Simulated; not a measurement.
**MgBr2: vibrational, elastic and dielectric response**

This session takes MgBr2 and sets out to find the equilibrium cell, relax to small forces and stress, get the zone-centre modes and compute the elastic constants.

The COD entry's cell or inner coordinates are ideal or old and differ from later refinements, so a difference from it is no clean test against experiment.

Computed with an electronic-structure code (DFT LDA, scalar-relativistic, plane waves, PAW, unless a step's input says otherwise).

**Experimental background.**

All values here come from reference works and suit coarse checks rather than fine tests. The solid has a standard molar entropy of 117.2 J/(mol K) [5]. It melts at 984 K with an enthalpy of fusion of 39.3 kJ/mol [4].

The standard enthalpy of formation from the elements is given as −518.6 ± 4.2 kJ/mol [6]; other compilations give about −524 kJ/mol. An older value for the CdI₂-type solid is −123.7 kcal/mol [7], within about 1 kJ/mol of the first. The standard state of bromine is the liquid, so a calculation that starts from free Br₂ molecules gives a more negative result, by roughly 30 kJ/mol.

The lattice energy, taken to gaseous ions and not to neutral atoms, is 2451 kJ/mol from a Born–Fajans–Haber cycle [1].

Two other thermochemical cycles give 571 kcal/mol [2] and, at 0 K, 572 kcal/mol [3], about 60 kJ/mol lower. The first of these is an old value, and newer data give a somewhat higher one; the second, being nearly equal, is open to the same doubt.

The density of 3.72 g/cm³ [8] is also doubtful as a measure of cell volume, since the accepted lattice parameters imply about 3.9 g/cm³.

Sources

[1] a printed reference work, on lattice energies and chemical hardness of ionic crystals
[2] a printed reference work, on lattice energies of ionic metal halides
[3] a printed reference work, on lattice energies and ionic character of metal halides
[4] a printed reference work, on enthalpies of fusion of inorganic substances
[5] a printed reference work, on thermodynamic and physical properties of inorganic compounds
[6] a printed reference work, on thermodynamic data and electrode potentials of magnesium compounds
[7] a printed reference work, on structure and formation heats of inorganic solids
[8] a printed reference work, on physical properties of inorganic compounds

The runs below aren't set against these values.

### Step 1. Starting point

It takes space group P-3m1 (No. 164, trigonal). The conventional cell has a = 3.810 Å, b = 3.810 Å, c = 6.260 Å, α = 90.00°, β = 90.00°, γ = 120.00°. Around Mg (site symmetry -3m) lie 6 Br at 2.70 Å. Br (site symmetry 3m) is surrounded by 3 Mg at 2.70 Å.

As a file:

```cif
data_structure
_symmetry_space_group_name_H-M 'P 1'
_symmetry_Int_Tables_number 1
_cell_length_a 3.8100
_cell_length_b 3.8100
_cell_length_c 6.2600
_cell_angle_alpha 90.000
_cell_angle_beta 90.000
_cell_angle_gamma 120.000
_cell_volume 78.70
loop_
_atom_site_label
_atom_site_type_symbol
_atom_site_fract_x
_atom_site_fract_y
_atom_site_fract_z
_atom_site_occupancy
Mg1 Mg 0.00000 0.00000 0.00000 1
Br1 Br 0.33333 0.66667 0.25000 1
Br2 Br 0.66667 0.33333 0.75000 1
```

Source of the structure: the Crystallography Open Database.

### Step 2. Probe: one point at the start

Contents of input.yaml:

```yaml
crystal:
  lattice:
    - [3.81, 0.0, 0.0]
    - [-1.905, 3.2995567884, 0.0]
    - [0.0, 0.0, 6.26]
  atoms:
    - { symbol: Mg, position: [0.0, 0.0, 0.0] }
    - { symbol: Br, position: [0.3333333333, 0.6666666667, 0.25] }
    - { symbol: Br, position: [0.6666666667, 0.3333333333, 0.75] }
basis:
  ecutwfc: 420
kpoints:
  mp_grid: { grid: [6, 6, 4] }
hamiltonian:
  xc: lda
scf:
  occupations: { method: gaussian, width: 0.1 }
output:
  forces: true
  stress: true
  eigenvalues: true
```

Command:

```sh
$ dft run input.yaml --threads 2 --pin off --max-ram 5120MiB --backend cpu --events-out ev --progress --plain --runs-dir out
```

The program printed, shortened:

```text
Warning: RAYON_NUM_THREADS=2 ignored (pool sized by the plan → 2); use --threads N
[...]
Pseudopotentials: kind: paw
Pseudopotential: Mg, paw, valence charge 10, recommended cutoff 420 eV (normal), Mg.paw
Pseudopotential: Br, paw, valence charge 7, recommended cutoff 420 eV (normal), Br.paw
Functional definition: SPW92
[...]
Crystal: 3 atoms, lattice volume = 78.696 Å³
Basis set: ecut = 420 eV, 1521 PW (Γ)
Bands: 16, of which v1, the nominal top of the filled ones, is band 12 counted from 1 (11 counted from 0)
Symmetry: 12 space group operations
Space group: P-3m1 (ITA 164), of the structure as read, at distance tolerance 4.3e-5 Å
k-points: 24 of 144
[...]
SCF converged after 6 iterations
Free energy (F): -7293.797284 eV
[...]
E sigma→0 (E₀):  -7293.797284 eV
Fermi energy:    4.580235 eV
[...]
--- Forces (eV/Å), atoms counted from 1 ---
  atom   1  Mg    -0.00000000     0.00000000     0.00000000
  atom   2  Br     0.00000000     0.00000000    -0.49296609
  atom   3  Br     0.00000000    -0.00000000     0.49296609
[...]
--- Stress (GPa, compression-positive) ---
       -2.276348       0.000000       0.000000
        0.000000      -2.276348       0.000000
        0.000000       0.000000      -3.329967
  P = ⅓ Tr σ = -2.6276 GPa (-26.276 kbar)
--- Band table (eV; the first three rows and the last of 24) ---
  k-point 0: bands = ["-71.0736", "-38.5002", "-38.5002", "-38.4959", "-11.2760", "-10.6318", "-0.9743", "2.1710", "2.1710", "2.5611", "2.5611", "2.6149", "6.5456", "8.3826", "11.4642", "11.4642"]
[...]
```

Run time: 0.92 s. Hardware: 2 threads of an Arm CPU, shared host; peak memory 0.3 GiB.

The probe gives pressure -2.6 GPa, largest force 0.49 eV/Å, gap on this mesh 3.93 eV. The gap decides the next run's mesh: 9×9×4 points and a smearing of 0.02 eV.

### Step 3. The relaxation

Changes to input.yaml since step 2:

```diff
@@ -12,3 +12,3 @@
 kpoints:
-  mp_grid: { grid: [6, 6, 4] }
+  mp_grid: { grid: [9, 9, 4] }
 hamiltonian:
@@ -16,3 +16,3 @@
 scf:
-  occupations: { method: gaussian, width: 0.1 }
+  occupations: { method: gaussian, width: 0.02 }
 output:
@@ -21 +21,6 @@
   eigenvalues: true
+relax:
+  adjacent_minimum: "off"
+  f_tol: 0.005
+  max_steps: 80
+  cell: { stress_tol: 0.05 }
```

Command:

```sh
$ dft run input.yaml --threads 2 --pin off --max-ram 5120MiB --backend cpu --events-out ev --progress --plain --runs-dir out
```

The program printed:

```text
Warning: RAYON_NUM_THREADS=2 ignored (pool sized by the plan → 2); use --threads N
Engine: dft, aarch64-unknown-linux-gnu
[... 4 set-up lines as earlier in the session ...]
  exchange = slater_x
  correlation = pw_c
Crystal: 3 atoms, lattice volume = 78.696 Å³
Basis set: ecut = 420 eV, 1521 PW (Γ)
Bands: 16, of which v1, the nominal top of the filled ones, is band 12 counted from 1 (11 counted from 0)
[... 2 set-up lines as earlier in the session ...]
k-points: 43 of 324
Non-local potential: Mg, projectors of the file, l = 0: 3, l = 1: 2, l = 2: 1
Non-local potential: Br, projectors of the file, l = 0: 2, l = 1: 2, l = 2: 2
PAW form: soft (Blöchl's): semilocal exchange-correlation on the pseudo side does not see the compensation charge
PAW frozen core: Mg, regenerated for the run's functional, and the local potential with it (the file was generated under x = pbe(κ = 0.804, μ = 0.2195149727645171), c = pbe(β = 0.06672455060314922))
PAW frozen core: Br, regenerated for the run's functional, and the local potential with it (the file was generated under x = pbe(κ = 0.804, μ = 0.2195149727645171), c = pbe(β = 0.06672455060314922))
PAW one-centre angular grid: Mg, 110 points (default); XC on 64 Gauss nodes
PAW one-centre angular grid: Br, 110 points (default); XC on 64 Gauss nodes
Initial density: superposition of atomic densities (neutral atoms: chi_scale 0, normalization atom), corrected by the library's trained network
Initial wavefunctions: pseudopotential atomic-orbital guess
Functional: x = slater, c = lda
SCF iter   1: F=—  HF=-7293.803267 eV  |F-HF|=—  |Δ(HF+E_count)|=         —  Δρ=4.85e-3  dr2=8.57e-3  ethr=1.77e-3  ⟨swp⟩=7.9  Hψ=4060  notcnv=0
preconditioner: auto → Resta (q_TF=auto, 2.238 Å⁻¹)  ε∞=3.1  [insulator: Δε(μ)=3.921 eV  Ē_g=11.624 eV  σ=0.020 eV  W_gap=1.00  n_scr=22 (ndim 8)  ℏωp=16.7 eV  f_vac=0.025  D(μ)=0.00/eV (n_scr^D=0)  ε∞_Penn≈3.1]
SCF iter   2: F=—  HF=-7293.798596 eV  |F-HF|=—  |Δ(HF+E_count)|=   4.67e-3  Δρ=2.36e-3  dr2=2.77e-3  ethr=3.57e-5  ⟨swp⟩=2.0  Hψ=1720  notcnv=0
SCF iter   3: F=—  HF=-7293.797888 eV  |F-HF|=—  |Δ(HF+E_count)|=   7.09e-4  Δρ=4.89e-4  dr2=1.58e-4  ethr=1.15e-5  ⟨swp⟩=2.1  Hψ=840  notcnv=0
SCF iter   4: F=—  HF=-7293.797883 eV  |F-HF|=—  |Δ(HF+E_count)|=   4.27e-6  Δρ=7.72e-5  dr2=4.60e-6  ethr=6.60e-7  ⟨swp⟩=2.2  Hψ=1038  notcnv=0
SCF iter   5: F=—  HF=-7293.797887 eV  |F-HF|=—  |Δ(HF+E_count)|=   3.92e-6  Δρ=1.82e-5  dr2=4.62e-7  ethr=1.92e-8  ⟨swp⟩=2.4  Hψ=1028  notcnv=0
SCF iter   6: F=-7293.797888 eV  HF=-7293.797888 eV  |F-HF|=7.59e-9  |Δ(HF+E_count)|=   2.33e-7  Δρ=3.84e-6  dr2=1.60e-8  ethr=4.17e-10  ⟨swp⟩=6.0  Hψ=3298  notcnv=0
SCF 1 converged in 6 iterations: F = -7293.797888 eV  dr2 = 1.60e-8
relax step   1: F+E_penalty+E_count = -7293.79788763 eV  Δ(F+E_penalty+E_count) = +0.000e0 eV  max|allowed force component| = 4.926e-1 eV/Å  Δτ_max = 0.0000 Å  P = -2.633 GPa  Ω = 78.696 Å³  (6 SCF iters, dr2 threshold 1.00e-7 eV, accepted)
Crystal: 3 atoms, lattice volume = 78.057 Å³
Initial density: handed on by an earlier stage of this run
Initial wavefunctions: those handed on with the density
iter 1 solved again at ethr=5.89e-5 eV; its pass at ethr=3.10e-3 eV (dr2=1.41e-2 eV) is discarded
SCF iter   1: F=—  HF=-7293.808272 eV  |F-HF|=—  |Δ(HF+E_count)|=         —  Δρ=4.19e-3  dr2=1.40e-2  ethr=5.89e-5  ⟨swp⟩=2.0  Hψ=4930  notcnv=0
preconditioner: auto → Resta (q_TF=auto, 2.241 Å⁻¹)  ε∞=3.0  [insulator: Δε(μ)=4.218 eV  Ē_g=12.005 eV  σ=0.020 eV  W_gap=1.00  n_scr=22 (ndim 8)  ℏωp=16.8 eV  f_vac=0.051  D(μ)=0.00/eV (n_scr^D=0)  ε∞_Penn≈3.0]
SCF iter   2: F=—  HF=-7293.804838 eV  |F-HF|=—  |Δ(HF+E_count)|=   3.43e-3  Δρ=2.34e-3  dr2=4.75e-3  ethr=5.84e-5  ⟨swp⟩=2.0  Hψ=826  notcnv=0
SCF iter   3: F=—  HF=-7293.803300 eV  |F-HF|=—  |Δ(HF+E_count)|=   1.54e-3  Δρ=3.13e-4  dr2=9.87e-5  ethr=1.98e-5  ⟨swp⟩=3.0  Hψ=1200  notcnv=0
SCF iter   4: F=—  HF=-7293.803285 eV  |F-HF|=—  |Δ(HF+E_count)|=   1.55e-5  Δρ=1.07e-4  dr2=9.69e-6  ethr=4.11e-7  ⟨swp⟩=2.6  Hψ=1256  notcnv=0
SCF iter   5: F=—  HF=-7293.803288 eV  |F-HF|=—  |Δ(HF+E_count)|=   2.88e-6  Δρ=1.89e-5  dr2=3.45e-7  ethr=4.04e-8  ⟨swp⟩=2.2  Hψ=1087  notcnv=0
SCF iter   6: F=-7293.803288 eV  HF=-7293.803288 eV  |F-HF|=7.43e-9  |Δ(HF+E_count)|=   3.09e-8  Δρ=5.34e-6  dr2=1.88e-8  ethr=1.25e-9  ⟨swp⟩=6.1  Hψ=3277  notcnv=0
SCF 2 converged in 6 iterations: F = -7293.803288 eV  dr2 = 1.88e-8
relax step   2: F+E_penalty+E_count = -7293.80328780 eV  Δ(F+E_penalty+E_count) = -5.400e-3 eV  max|allowed force component| = 5.094e-1 eV/Å  Δτ_max = 0.1514 Å  P = +1.085 GPa  Ω = 78.057 Å³  energy of the carried Pulay correction = +9.658e-5 eV  (6 SCF iters, dr2 threshold 3.00e-7 eV, accepted)
Crystal: 3 atoms, lattice volume = 75.994 Å³
Basis set: ecut = 420 eV, 1485 PW (Γ)
iter 1 solved again at ethr=6.35e-5 eV; its pass at ethr=3.10e-3 eV (dr2=1.52e-2 eV) is discarded
SCF iter   1: F=—  HF=-7293.854446 eV  |F-HF|=—  |Δ(HF+E_count)|=         —  Δρ=3.09e-3  dr2=1.54e-2  ethr=6.35e-5  ⟨swp⟩=2.1  Hψ=5027  notcnv=0
preconditioner: auto → Resta (q_TF=auto, 2.251 Å⁻¹)  ε∞=3.0  [insulator: Δε(μ)=4.098 eV  Ē_g=11.902 eV  σ=0.020 eV  W_gap=1.00  n_scr=22 (ndim 8)  ℏωp=17.0 eV  f_vac=0.022  D(μ)=0.00/eV (n_scr^D=0)  ε∞_Penn≈3.0]
SCF iter   2: F=—  HF=-7293.850550 eV  |F-HF|=—  |Δ(HF+E_count)|=   3.90e-3  Δρ=1.65e-3  dr2=2.93e-3  ethr=6.35e-5  ⟨swp⟩=2.0  Hψ=1036  notcnv=0
SCF iter   3: F=—  HF=-7293.849672 eV  |F-HF|=—  |Δ(HF+E_count)|=   8.78e-4  Δρ=3.68e-4  dr2=1.55e-4  ethr=1.22e-5  ⟨swp⟩=2.0  Hψ=1029  notcnv=0
SCF iter   4: F=—  HF=-7293.849646 eV  |F-HF|=—  |Δ(HF+E_count)|=   2.63e-5  Δρ=7.48e-5  dr2=4.27e-6  ethr=6.46e-7  ⟨swp⟩=2.7  Hψ=1074  notcnv=0
SCF iter   5: F=-7293.849647 eV  HF=-7293.849647 eV  |F-HF|=6.89e-8  |Δ(HF+E_count)|=   1.04e-6  Δρ=1.87e-5  dr2=2.07e-7  ethr=1.25e-9  ⟨swp⟩=7.5  Hψ=3773  notcnv=0
SCF 3 converged in 5 iterations: F = -7293.849647 eV  dr2 = 2.07e-7
relax step   3: F+E_penalty+E_count = -7293.84964700 eV  Δ(F+E_penalty+E_count) = -4.636e-2 eV  max|allowed force component| = 2.203e-2 eV/Å  Δτ_max = 0.1061 Å  P = -0.380 GPa  Ω = 75.994 Å³  energy of the carried Pulay correction = +4.136e-4 eV  (5 SCF iters, dr2 threshold 3.00e-7 eV, accepted)
Crystal: 3 atoms, lattice volume = 75.100 Å³
Basis set: ecut = 420 eV, 1473 PW (Γ)
iter 1 solved again at ethr=4.28e-6 eV; its pass at ethr=3.10e-3 eV (dr2=1.03e-3 eV) is discarded
SCF iter   1: F=—  HF=-7293.851127 eV  |F-HF|=—  |Δ(HF+E_count)|=         —  Δρ=5.60e-4  dr2=1.10e-3  ethr=4.28e-6  ⟨swp⟩=2.0  Hψ=4496  notcnv=0
preconditioner: auto → Resta (q_TF=auto, 2.256 Å⁻¹)  ε∞=3.1  [insulator: Δε(μ)=4.143 eV  Ē_g=11.935 eV  σ=0.020 eV  W_gap=1.00  n_scr=22 (ndim 8)  ℏωp=17.1 eV  f_vac=0.022  D(μ)=0.00/eV (n_scr^D=0)  ε∞_Penn≈3.1]
SCF iter   2: F=—  HF=-7293.850820 eV  |F-HF|=—  |Δ(HF+E_count)|=   3.07e-4  Δρ=2.67e-4  dr2=1.54e-4  ethr=4.28e-6  ⟨swp⟩=2.0  Hψ=1002  notcnv=0
SCF iter   3: F=—  HF=-7293.850769 eV  |F-HF|=—  |Δ(HF+E_count)|=   5.12e-5  Δρ=8.93e-5  dr2=9.61e-6  ethr=6.43e-7  ⟨swp⟩=2.0  Hψ=905  notcnv=0
SCF iter   4: F=-7293.850766 eV  HF=-7293.850766 eV  |F-HF|=2.64e-8  |Δ(HF+E_count)|=   2.84e-6  Δρ=1.51e-5  dr2=1.74e-7  ethr=1.25e-9  ⟨swp⟩=6.0  Hψ=4186  notcnv=0
SCF 4 converged in 4 iterations: F = -7293.850766 eV  dr2 = 1.74e-7
relax step   4: F+E_penalty+E_count = -7293.85076608 eV  Δ(F+E_penalty+E_count) = -1.119e-3 eV  max|allowed force component| = 9.680e-3 eV/Å  Δτ_max = 0.0090 Å  P = -0.076 GPa  Ω = 75.100 Å³  energy of the carried Pulay correction = +5.536e-4 eV  (4 SCF iters, dr2 threshold 3.00e-7 eV, accepted)
Crystal: 3 atoms, lattice volume = 74.950 Å³
iter 1 solved again at ethr=1.06e-7 eV; its pass at ethr=3.10e-3 eV (dr2=2.55e-5 eV) is discarded
SCF iter   1: F=—  HF=-7293.850832 eV  |F-HF|=—  |Δ(HF+E_count)|=         —  Δρ=8.82e-5  dr2=2.82e-5  ethr=1.06e-7  ⟨swp⟩=2.2  Hψ=4307  notcnv=0
preconditioner: auto → Resta (q_TF=auto, 2.257 Å⁻¹)  ε∞=3.1  [insulator: Δε(μ)=4.153 eV  Ē_g=11.946 eV  σ=0.020 eV  W_gap=1.00  n_scr=22 (ndim 8)  ℏωp=17.2 eV  f_vac=0.022  D(μ)=0.00/eV (n_scr^D=0)  ε∞_Penn≈3.1]
SCF iter   2: F=—  HF=-7293.850825 eV  |F-HF|=—  |Δ(HF+E_count)|=   6.45e-6  Δρ=4.50e-5  dr2=4.41e-6  ethr=1.06e-7  ⟨swp⟩=2.0  Hψ=876  notcnv=0
SCF iter   3: F=—  HF=-7293.850822 eV  |F-HF|=—  |Δ(HF+E_count)|=   3.68e-6  Δρ=1.49e-5  dr2=3.00e-7  ethr=1.84e-8  ⟨swp⟩=2.0  Hψ=904  notcnv=0
SCF iter   4: F=-7293.850822 eV  HF=-7293.850822 eV  |F-HF|=5.94e-10  |Δ(HF+E_count)|=   7.17e-8  Δρ=2.88e-6  dr2=6.13e-9  ethr=7.69e-11  ⟨swp⟩=4.4  Hψ=3372  notcnv=0
SCF 5 converged in 4 iterations: F = -7293.850822 eV  dr2 = 6.13e-9
relax step   5: F+E_penalty+E_count = -7293.85082171 eV  Δ(F+E_penalty+E_count) = -5.563e-5 eV  max|allowed force component| = 2.116e-5 eV/Å  Δτ_max = 0.0004 Å  P = +0.003 GPa  Ω = 74.950 Å³  energy of the carried Pulay correction = +5.773e-4 eV  (4 SCF iters, dr2 threshold 1.84e-8 eV, accepted)
Initial wavefunctions: pseudopotential atomic-orbital guess (no wavefunctions were taken with the density)
iter 1 solved again at ethr=2.91e-6 eV; its pass at ethr=3.10e-3 eV (dr2=6.98e-4 eV) is discarded
SCF iter   1: F=—  HF=-7293.850223 eV  |F-HF|=—  |Δ(HF+E_count)|=         —  Δρ=4.90e-5  dr2=2.60e-7  ethr=2.91e-6  ⟨swp⟩=3.1  Hψ=5753  notcnv=0
eigensolver tolerance schedule: the retry pair's looser diagonalisation over-reported the residual by 2682.84 of it (diagonalisation noise at an unbounded share of the residual, at the tolerance the schedule requests for it); recorded, not acted on — ethr = c·dr2/N_el stays at c = 1.0e-1
preconditioner: auto → Resta (q_TF=auto, 2.257 Å⁻¹)  ε∞=3.1  [insulator: Δε(μ)=4.154 eV  Ē_g=11.947 eV  σ=0.020 eV  W_gap=1.00  n_scr=22 (ndim 8)  ℏωp=17.2 eV  f_vac=0.022  D(μ)=0.00/eV (n_scr^D=0)  ε∞_Penn≈3.1]
SCF iter   2: F=—  HF=-7293.850224 eV  |F-HF|=—  |Δ(HF+E_count)|=   3.68e-7  Δρ=2.58e-5  dr2=6.78e-8  ethr=1.08e-9  ⟨swp⟩=3.2  Hψ=1541  notcnv=0
SCF iter   3: F=—  HF=-7293.850224 eV  |F-HF|=—  |Δ(HF+E_count)|=   4.57e-8  Δρ=2.29e-6  dr2=1.58e-9  ethr=2.82e-10  ⟨swp⟩=1.7  Hψ=864  notcnv=0
SCF iter   4: F=—  HF=-7293.850224 eV  |F-HF|=—  |Δ(HF+E_count)|=  2.82e-10  Δρ=8.11e-7  dr2=1.81e-10  ethr=6.60e-12  ⟨swp⟩=2.4  Hψ=1199  notcnv=0
SCF iter   5: F=-7293.850224 eV  HF=-7293.850224 eV  |F-HF|=3.64e-12  |Δ(HF+E_count)|=  8.19e-12  Δρ=2.46e-7  dr2=2.02e-11  ethr=1.00e-12  ⟨swp⟩=7.0  Hψ=3267  notcnv=0
SCF 6 converged in 5 iterations: F = -7293.850224 eV  dr2 = 2.02e-11
relax step   6: F+E_penalty+E_count = -7293.85022368 eV  Δ(F+E_penalty+E_count) = +5.980e-4 eV  max|allowed force component| = 9.654e-5 eV/Å  Δτ_max = 0.0000 Å  P = +0.005 GPa  Ω = 74.950 Å³  stress off target by 6.83e-3 GPa  SCF on the basis re-selected at this cell (its energy is not comparable with the rows above)  (5 SCF iters)
basis re-selected at this cell: Δ(F+E_penalty+E_count) = +5.980e-4 eV, ΔP = +0.002 GPa vs the last step (what re-selecting the basis moved, of the pressure what is left beyond the Pulay correction that the steps carried, after the strain that the cell walked since its last selection, with what the two solves' SCF thresholds leave and, on support functions, any second-order correction that the steps lacked; it is no measure of the basis error at this ecutwfc). This SCF's stress stands 6.83e-3 GPa from its target on what of the cell is left free (relax.cell.stress_tol is 5.00e-2 GPa) and its largest allowed force component is 9.65e-5 eV/Å (relax.f_tol is 5.00e-3 eV/Å): within both
SCF converged after 5 iterations
Free energy (F): -7293.850224 eV
Harris-Foulkes:  -7293.850224 eV  (|F-HF|=3.64e-12)
Internal energy: -7293.850224 eV  (E = F + TS)
E sigma→0 (E₀):  -7293.850224 eV
Fermi energy:    5.257728 eV
--- Per-component energies (eV) ---
  E_band       = -392.620819
  E_kinetic    = 346.543803
  E_local      = -2327.365250  (includes V_loc(G=0)·N_el)
  E_nonlocal   = 240.126183
  E_hartree    = 825.488994
  E_xc         = -552.962351
  E_vxc        = -249.312361  (∫ρ·V_xc dr)
  E_paw        = -4593.007367  (= ΣΔE_a)
  E_vpaw       = -53.591133  (= ΣTr[D̂ρ^β])
  E_aug_tail   = 0.000000  (compensation charges beyond the density's cutoff)
  E_ewald      = -1233.237737
  E_core_change = 0.563502  (= ΣΔE_core)
  E_smearing   = -0.000000  (= −TS)
  E_closure    = 0.000000  (closes the sum)
  Σ components = -7293.850224   (vs F -7293.850224, Δ=0.00e0)
--- Forces (eV/Å), atoms counted from 1 ---
  atom   1  Mg    -0.00000000     0.00000000     0.00000000
  atom   2  Br     0.00000000    -0.00000000     0.00009654
  atom   3  Br    -0.00000000     0.00000000    -0.00009654
  max |Σ_I F_I| component: 2.78e-17 eV/Å
--- Stress (GPa, compression-positive) ---
        0.006833       0.000000       0.000000
        0.000000       0.006833      -0.000000
        0.000000      -0.000000       0.000863
  P = ⅓ Tr σ = 0.0048 GPa (0.048 kbar)
--- Band table (eV; the first three rows and the last of 43) ---
  k-point 0: bands = ["-70.4164", "-37.8440", "-37.8440", "-37.8436", "-11.0314", "-10.2512", "-0.6647", "2.5258", "2.5258", "2.9891", "2.9891", "3.1806", "7.3349", "8.8501", "11.9632", "11.9632"]
  k-point 1: bands = ["-70.4164", "-37.8440", "-37.8440", "-37.8436", "-10.9561", "-10.3502", "-0.3014", "2.4384", "2.5727", "2.5727", "2.9392", "2.9392", "8.0019", "8.9128", "11.8413", "11.8413"]
  k-point 2: bands = ["-70.4164", "-37.8440", "-37.8440", "-37.8436", "-10.8448", "-10.4850", "0.3122", "1.5342", "2.6383", "2.6383", "2.8706", "2.8706", "8.7061", "8.8958", "11.7485", "11.7485"]
  k-point 42: bands = ["-70.4162", "-37.8469", "-37.8469", "-37.8428", "-10.1160", "-10.1160", "-0.0722", "0.0971", "0.0971", "0.7822", "2.5572", "2.5572", "9.8440", "10.3309", "10.3309", "12.2654"]
--- Relaxed structure (5 steps of the walk, 5 accepted, 1 SCFs on fresh bases) ---
  F+E_penalty+E_count = -7293.85022368 eV   max|allowed force component| = 9.654e-5 eV/Å   (the final SCF, on the basis selected at the relaxed cell)
  cell:  # Å, volume = 74.9496 Å³
    - [3.7634673675527672, -1.8264559935416152e-32, -1.018769439863594e-17]
    - [-1.8817336837763836, 3.2592583466144434, 5.093847199317966e-18]
    - [-1.6738836466047714e-17, 1.4066946997542974e-33, 6.110300138339138]
  atoms:
    - { symbol: Mg, position: [8.87114600888003e-34, 4.925927503729483e-34, 1.8474158423608173e-19] }
    - { symbol: Br, position: [0.33333333333333337, 0.6666666666666667, 0.24427437086093715] }
    - { symbol: Br, position: [0.6666666666666666, 0.33333333333333337, 0.7557256291390632] }
```

Wall time 9.7 s (2 threads of an Arm CPU, shared host); peak memory 0.35 GiB.

Relaxation path:

| step | energy from step 1 (eV/cell) | largest force component (eV/Å) | pressure (GPa) | volume (Å³) |
| --- | --- | --- | --- | --- |
| 1 | 0.0000 | 0.4926 | -2.63 | 78.70 |
| 2 | -0.0054 | 0.5094 | 1.09 | 78.06 |
| 3 | -0.0518 | 0.0220 | -0.38 | 75.99 |
| 4 | -0.0529 | 0.0097 | -0.08 | 75.10 |
| 5 | -0.0529 | 0.0000 | 0.00 | 74.95 |
| 6 | -0.0523 | 0.0001 | 0.00 | 74.95 |

Step 1 is the start. Step 6 repeats the geometry before it on a plane-wave basis chosen anew for that cell, so its energy need not be comparable with the rows above.

|  | before | after | change |
| --- | --- | --- | --- |
| a (Å) | 3.810 | 3.763 | -1.2 % |
| b (Å) | 3.810 | 3.763 | -1.2 % |
| c (Å) | 6.260 | 6.110 | -2.4 % |
| volume (Å³/atom) | 26.23 | 24.98 | -4.8 % |
| shortest distance (Å) | 2.700 | 2.636 | -2.4 % |
| space group (0.01 Å) | P-3m1 | P-3m1 | same |

The run keeps the 12 symmetry operations of the start, so it could not have lowered the symmetry.

[end of part 1 of 3]
